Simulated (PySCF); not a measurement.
# SVWN5/cc-pVTZ run of GaCl (SMILES [Cl][Ga])

Aim: the energy change on altering one bond length of GaCl at SVWN5/cc-pVTZ, from 2 runs. 

The calculation is run with PySCF 2.14.0.

4 further runs of the same task are left out: 4 set aside as unsound or not needed.

**What is known from experiment.**

Q: How long is the bond?
A: Electronic spectroscopy of the gaseous diatomic gives an equilibrium length r_e of 2.2017 Å for ⁶⁹Ga³⁵Cl in its ¹Σ ground state, as compiled in a reference work [1].

Q: What is the vibrational frequency?
A: The compiled harmonic wavenumber ω_e is 365.3 cm⁻¹ for the same isotopologue and state, also from electronic spectroscopy [1]. It is the harmonic constant, not the observed fundamental.

Q: How strong is the bond?
A: The compiled dissociation energy D₀ of ⁶⁹Ga³⁵Cl is 475 kJ/mol [1]. An older compilation gives 4.9 eV [2], which is the same within rounding. A well depth calculated without spin-orbit coupling should lie above D₀ by roughly 12 kJ/mol, about 2 from zero-point energy and 10 from the spin-orbit lowering of the separated atoms.

Q: Where does the molecule absorb in the ultraviolet?
A: Molecular absorption spectrometry of the gas uses a band at 248.2 nm [2].

Q: What are the nuclear quadrupole couplings?
A: For gallium, a compiled microwave value of e²Qq is −84.7 MHz [3]; a second compilation lists the same magnitude, without the sign, for ⁶⁹Ga [4]. It is an old value and outdated: later work gives a larger magnitude, roughly 92 MHz. For chlorine, the compiled microwave value is −20 MHz [3], also old and doubtful, since later work gives a smaller magnitude.

Sources

[1] a printed reference work, on Group 13 diatomic hydrides and halides
[2] a printed reference work, on molecular absorption spectrometry of diatomic metal halides
[3] a printed reference work, on nuclear quadrupole coupling in group III compounds
[4] a printed reference work, on nuclear quadrupole resonance data for metal compounds

This is context; the session makes no direct comparison.

## Step 1: Starting point

GaCl has 2 atoms, charge 0, and is taken as a singlet. As SMILES, `[Cl][Ga]`. The coordinates come from a PBE0-D4/def2-TZVP relaxation.

Bond lengths: Cl1–Ga2 2.216 Å.

## Step 2: The energy at SVWN5/cc-pVTZ

Input file calc.py:

```python
from pyscf import gto, dft

mol = gto.M(
    atom='''
Cl       0.000000       0.000000      -0.023560
Ga       0.000000       0.000000       2.192160
''',
    verbose=4,
    spin=0,
    max_memory=1860,
    charge=0,
    basis='cc-pvtz',
)

ks = dft.RKS(mol, xc='svwn')
ks.grids.level = 5
ks.conv_tol = 1e-10
ks.kernel()
if not ks.converged:
    ks = ks.newton().run(ks.mo_coeff, ks.mo_occ)

e_tot = ks.e_tot
print('Final energy', e_tot)
```

Run with:

```
$ OMP_NUM_THREADS=1 python calc.py
```

The program printed:

```text
PySCF version 2.14.0

[INPUT] num. atoms = 2
[INPUT] num. electrons = 48
[INPUT] charge = 0
[INPUT] spin (= nelec alpha-beta = 2S) = 0
[INPUT] symmetry False subgroup None
[INPUT] Mole.unit = angstrom
[INPUT] Symbol           X                Y                Z      unit          X                Y                Z       unit  Magmom
[INPUT]  1 Cl     0.000000000000   0.000000000000  -0.023560000000 AA    0.000000000000   0.000000000000  -0.044521947495 Bohr   0.0
[INPUT]  2 Ga     0.000000000000   0.000000000000   2.192160000000 AA    0.000000000000   0.000000000000   4.142582021227 Bohr   0.0

nuclear repulsion = 125.862649682649
number of shells = 19
number of NR pGTOs = 170
number of NR cGTOs = 77
basis = cc-pvtz
ecp = {}

******** <class 'pyscf.dft.rks.RKS'> ********
method = RKS
initial guess = minao
damping factor = 0
level_shift factor = 0
DIIS = <class 'pyscf.scf.diis.CDIIS'>
diis_start_cycle = 1
diis_space = 8
diis_damp = 0
SCF conv_tol = 1e-10
SCF conv_tol_grad = None
SCF max_cycles = 50
direct_scf = True
direct_scf_tol = 1e-13
XC library pyscf.dft.libxc version 7.0.0
    S. Lehtola, C. Steigemann, M. J.T. Oliveira, and M. A.L. Marques.,  SoftwareX 7, 1–5 (2018)
XC functionals = svwn
    P. A. M. Dirac.,  Math. Proc. Cambridge Philos. Soc. 26, 376 (1930)
    F. Bloch.,  Z. Phys. 57, 545 (1929)
    S. H. Vosko, L. Wilk, and M. Nusair.,  Can. J. Phys. 58, 1200 (1980)
radial grids:
    Treutler-Ahlrichs [JCP 102, 346 (1995); DOI:10.1063/1.469408] (M4) radial grids

becke partition: Becke, JCP 88, 2547 (1988); DOI:10.1063/1.454033
pruning grids: <function nwchem_prune>
grids dens level: 5
symmetrized grids: False
atomic radii adjust function: <function treutler_atomic_radii_adjust>
small_rho_cutoff = 0
Set gradient conv threshold to 1e-05
Initial guess from minao.
tot grids = 88328
init E= -2380.16267206456
  HOMO = -0.252598083257248  LUMO = -0.0864559949239248  gap/eV = 4.52096
cycle= 1 E= -2380.60627609722  delta_E= -0.444  |g|= 0.63  |ddm|= 1.39
  HOMO = -0.207349924268352  LUMO = -0.112052832607839  gap/eV = 2.59317
cycle= 2 E= -2380.05221395545  delta_E= 0.554  |g|= 1.51  |ddm|= 1.78
  HOMO = -0.247362811222438  LUMO = -0.0868991377117288  gap/eV = 4.36644
cycle= 3 E= -2380.65493499639  delta_E= -0.603  |g|= 0.293  |ddm|= 1.41
  HOMO = -0.241433778955445  LUMO = -0.0938327621586644  gap/eV = 4.01643
cycle= 4 E= -2380.67658546349  delta_E= -0.0217  |g|= 0.0802  |ddm|= 0.375
  HOMO = -0.24740688892809  LUMO = -0.097566912153058  gap/eV = 4.07735
cycle= 5 E= -2380.67808424987  delta_E= -0.0015  |g|= 0.018  |ddm|= 0.052
  HOMO = -0.246229620685503  LUMO = -0.0958712389170604  gap/eV = 4.09146
cycle= 6 E= -2380.67822999222  delta_E= -0.000146  |g|= 0.00176  |ddm|= 0.0251
  HOMO = -0.246428433342628  LUMO = -0.0959540071011015  gap/eV = 4.09462
cycle= 7 E= -2380.67823073722  delta_E= -7.45e-07  |g|= 0.00059  |ddm|= 0.00167
  HOMO = -0.246423778753973  LUMO = -0.0959294281625544  gap/eV = 4.09516
cycle= 8 E= -2380.67823083882  delta_E= -1.02e-07  |g|= 0.000122  |ddm|= 0.000511
  HOMO = -0.246425865941188  LUMO = -0.095931572652228  gap/eV = 4.09516
cycle= 9 E= -2380.67823084489  delta_E= -6.08e-09  |g|= 4.45e-06  |ddm|= 0.000214
  HOMO = -0.246424738322511  LUMO = -0.0959305116793249  gap/eV = 4.09516
cycle= 10 E= -2380.6782308449  delta_E= -8.64e-12  |g|= 9.36e-07  |ddm|= 8.02e-06
  HOMO = -0.246425040999819  LUMO = -0.0959307923557687  gap/eV = 4.09516
Extra cycle  E= -2380.6782308449  delta_E= 1.82e-12  |g|= 1.42e-06  |ddm|= 3.03e-06
converged SCF energy = -2380.6782308449
Final energy -2380.6782308449006
```

It took 4.8 s on 1 thread of Arm Neoverse V1, shared host; peak memory 0.24 GiB.

## Step 3: The distorted shape, same level

Input file job.py:

```python
from pyscf import gto, dft

mol = gto.M(
    atom='''
Cl     0.000000     0.000000    -3.394213
Ga     0.000000     0.000000     4.142582
''',
    max_memory=1860,
    unit='bohr',
    spin=0,
    verbose=4,
    basis='cc-pvtz',
)

myscf = dft.RKS(mol)
myscf.xc = 'svwn'
myscf.conv_tol = 1e-10
myscf.grids.level = 5
myscf.kernel()
if not myscf.converged:
    myscf = myscf.newton().run(myscf.mo_coeff, myscf.mo_occ)

etot = myscf.e_tot
print('E(%s) = %.9f' % ('SVWN5', etot))
```

Run with:

```
$ OMP_NUM_THREADS=1 python job.py
```

The program printed:

```text
PySCF version 2.14.0

[INPUT] num. atoms = 2
[INPUT] num. electrons = 48
[INPUT] charge = 0
[INPUT] spin (= nelec alpha-beta = 2S) = 0
[INPUT] symmetry False subgroup None
[INPUT] Mole.unit = bohr
[INPUT] Symbol           X                Y                Z      unit          X                Y                Z       unit  Magmom
[INPUT]  1 Cl     0.000000000000   0.000000000000  -1.796140168608 AA    0.000000000000   0.000000000000  -3.394213000000 Bohr   0.0
[INPUT]  2 Ga     0.000000000000   0.000000000000   2.192159988767 AA    0.000000000000   0.000000000000   4.142582000000 Bohr   0.0

nuclear repulsion = 69.9236213801755
number of shells = 19
number of NR pGTOs = 170
number of NR cGTOs = 77
basis = cc-pvtz
ecp = {}

******** <class 'pyscf.dft.rks.RKS'> ********
method = RKS
initial guess = minao
damping factor = 0
level_shift factor = 0
DIIS = <class 'pyscf.scf.diis.CDIIS'>
diis_start_cycle = 1
diis_space = 8
diis_damp = 0
SCF conv_tol = 1e-10
SCF conv_tol_grad = None
SCF max_cycles = 50
direct_scf = True
direct_scf_tol = 1e-13
XC library pyscf.dft.libxc version 7.0.0
    S. Lehtola, C. Steigemann, M. J.T. Oliveira, and M. A.L. Marques.,  SoftwareX 7, 1–5 (2018)
XC functionals = svwn
    P. A. M. Dirac.,  Math. Proc. Cambridge Philos. Soc. 26, 376 (1930)
    F. Bloch.,  Z. Phys. 57, 545 (1929)
    S. H. Vosko, L. Wilk, and M. Nusair.,  Can. J. Phys. 58, 1200 (1980)
radial grids:
    Treutler-Ahlrichs [JCP 102, 346 (1995); DOI:10.1063/1.469408] (M4) radial grids

becke partition: Becke, JCP 88, 2547 (1988); DOI:10.1063/1.454033
pruning grids: <function nwchem_prune>
grids dens level: 5
symmetrized grids: False
atomic radii adjust function: <function treutler_atomic_radii_adjust>
small_rho_cutoff = 0
Set gradient conv threshold to 1e-05
[... 1 set-up line as earlier in the session ...]
tot grids = 88328
init E= -2379.93424256437
  HOMO = -0.304641509504925  LUMO = -0.0886754547963654  gap/eV = 5.87674
cycle= 1 E= -2380.41155630453  delta_E= -0.477  |g|= 0.713  |ddm|= 1.12
  HOMO = -0.241514320801185  LUMO = -0.0274495068802647  gap/eV = 5.82500
cycle= 2 E= -2372.12313952911  delta_E= 8.29  |g|= 2.45  |ddm|= 4.08
  HOMO = -0.292777637882844  LUMO = -0.0706744967422576  gap/eV = 6.04373
cycle= 3 E= -2380.44372291953  delta_E= -8.32  |g|= 0.508  |ddm|= 4.06
  HOMO = -0.177793641738139  LUMO = -0.131660116442881  gap/eV = 1.25536
cycle= 4 E= -2380.55264363598  delta_E= -0.109  |g|= 0.124  |ddm|= 0.739
  HOMO = -0.190080737769509  LUMO = -0.14306724967609  gap/eV = 1.27930
cycle= 5 E= -2373.59325482978  delta_E= 6.96  |g|= 2.51  |ddm|= 3.09
  HOMO = -0.190079042582465  LUMO = -0.146129615776971  gap/eV = 1.19592
cycle= 6 E= -2373.73047881575  delta_E= -0.137  |g|= 2.58  |ddm|= 0.0723
  HOMO = -0.190124245162182  LUMO = -0.145786814250118  gap/eV = 1.20648
cycle= 7 E= -2373.71054725746  delta_E= 0.0199  |g|= 2.57  |ddm|= 0.0101
  HOMO = -0.188604192929249  LUMO = -0.150336918286005  gap/eV = 1.04131
cycle= 8 E= -2374.08319261684  delta_E= -0.373  |g|=  2.7  |ddm|= 0.18
  HOMO = -0.186410400129115  LUMO = -0.156252500863481  gap/eV = 0.82064
cycle= 9 E= -2374.52984058699  delta_E= -0.447  |g|= 2.79  |ddm|= 0.196
  HOMO = -0.183774064045924  LUMO = -0.154479492381384  gap/eV = 0.79715
cycle= 10 E= -2374.55346965434  delta_E= -0.0236  |g|=  2.8  |ddm|= 0.042
  HOMO = -0.184892607437554  LUMO = -0.15272411228644  gap/eV = 0.87535
[... cycles 11 to 35 left out ...]
cycle= 36 E= -2380.45639399939  delta_E= -4.94  |g|= 0.504  |ddm|=  2.3
  HOMO = -0.178832258438388  LUMO = -0.165074162381939  gap/eV = 0.37438
cycle= 37 E= -2380.55143126475  delta_E= -0.095  |g|= 0.146  |ddm|= 0.357
  HOMO = -0.184602696149193  LUMO = -0.16463914286904  gap/eV = 0.54324
cycle= 38 E= -2380.56252997502  delta_E= -0.0111  |g|= 0.0128  |ddm|= 0.214
  HOMO = -0.18514782171658  LUMO = -0.16352575024461  gap/eV = 0.58837
cycle= 39 E= -2380.56242140606  delta_E= 0.000109  |g|= 0.0181  |ddm|= 0.0497
  HOMO = -0.184054065770295  LUMO = -0.164019932626809  gap/eV = 0.54516
cycle= 40 E= -2380.56258625363  delta_E= -0.000165  |g|= 0.00789  |ddm|= 0.0427
  HOMO = -0.184361922638465  LUMO = -0.163943004490755  gap/eV = 0.55563
cycle= 41 E= -2380.56261951066  delta_E= -3.33e-05  |g|= 0.000954  |ddm|= 0.0107
  HOMO = -0.184406856219765  LUMO = -0.163920952799732  gap/eV = 0.55745
cycle= 42 E= -2380.56262005871  delta_E= -5.48e-07  |g|= 0.000128  |ddm|= 0.00185
  HOMO = -0.184400512326275  LUMO = -0.163926318767218  gap/eV = 0.55713
cycle= 43 E= -2380.56262006808  delta_E= -9.37e-09  |g|= 4.69e-05  |ddm|= 0.000314
  HOMO = -0.184402434368039  LUMO = -0.163925312996342  gap/eV = 0.55721
cycle= 44 E= -2380.56262006949  delta_E= -1.41e-09  |g|= 1.47e-06  |ddm|= 7.99e-05
  HOMO = -0.184402490483464  LUMO = -0.163925140562506  gap/eV = 0.55722
cycle= 45 E= -2380.5626200695  delta_E= -5.91e-12  |g|= 1.42e-06  |ddm|= 5.71e-06
  HOMO = -0.184401721309784  LUMO = -0.163925457629034  gap/eV = 0.55719
Extra cycle  E= -2380.56262006935  delta_E= 1.54e-10  |g|= 1.59e-05  |ddm|= 2.91e-05
converged SCF energy = -2380.56262006935
E(SVWN5) = -2380.562620069
```

Run time: 14 s. Hardware: 1 thread of Arm Neoverse V1, shared host; peak memory 0.24 GiB.

## Step 4: Results

Level: SVWN5/cc-pVTZ.

| quantity | value |
| --- | --- |
| first shape: total energy | -2380.67823 Eh |
| first shape: dipole moment | 2.24 D |
| first shape: HOMO energy | -6.71 eV |
| first shape: LUMO energy | -2.61 eV |
| first shape: HOMO–LUMO gap | 4.10 eV |
| distorted shape: total energy | -2380.56262 Eh |
| distorted shape: dipole moment | 10.65 D |
| distorted shape: HOMO energy | -5.02 eV |
| distorted shape: LUMO energy | -4.46 eV |
| distorted shape: HOMO–LUMO gap | 0.56 eV |
| energy change with the Cl1–Ga2 bond stretched from 2.216 to 3.988 Å | 3.146 eV |

**Reading.** With the Cl1–Ga2 bond stretched from 2.216 to 3.988 Å the energy rises by 3.15 eV (304 kJ/mol). The first shape isn't relaxed at this level, so the change isn't measured from a minimum.
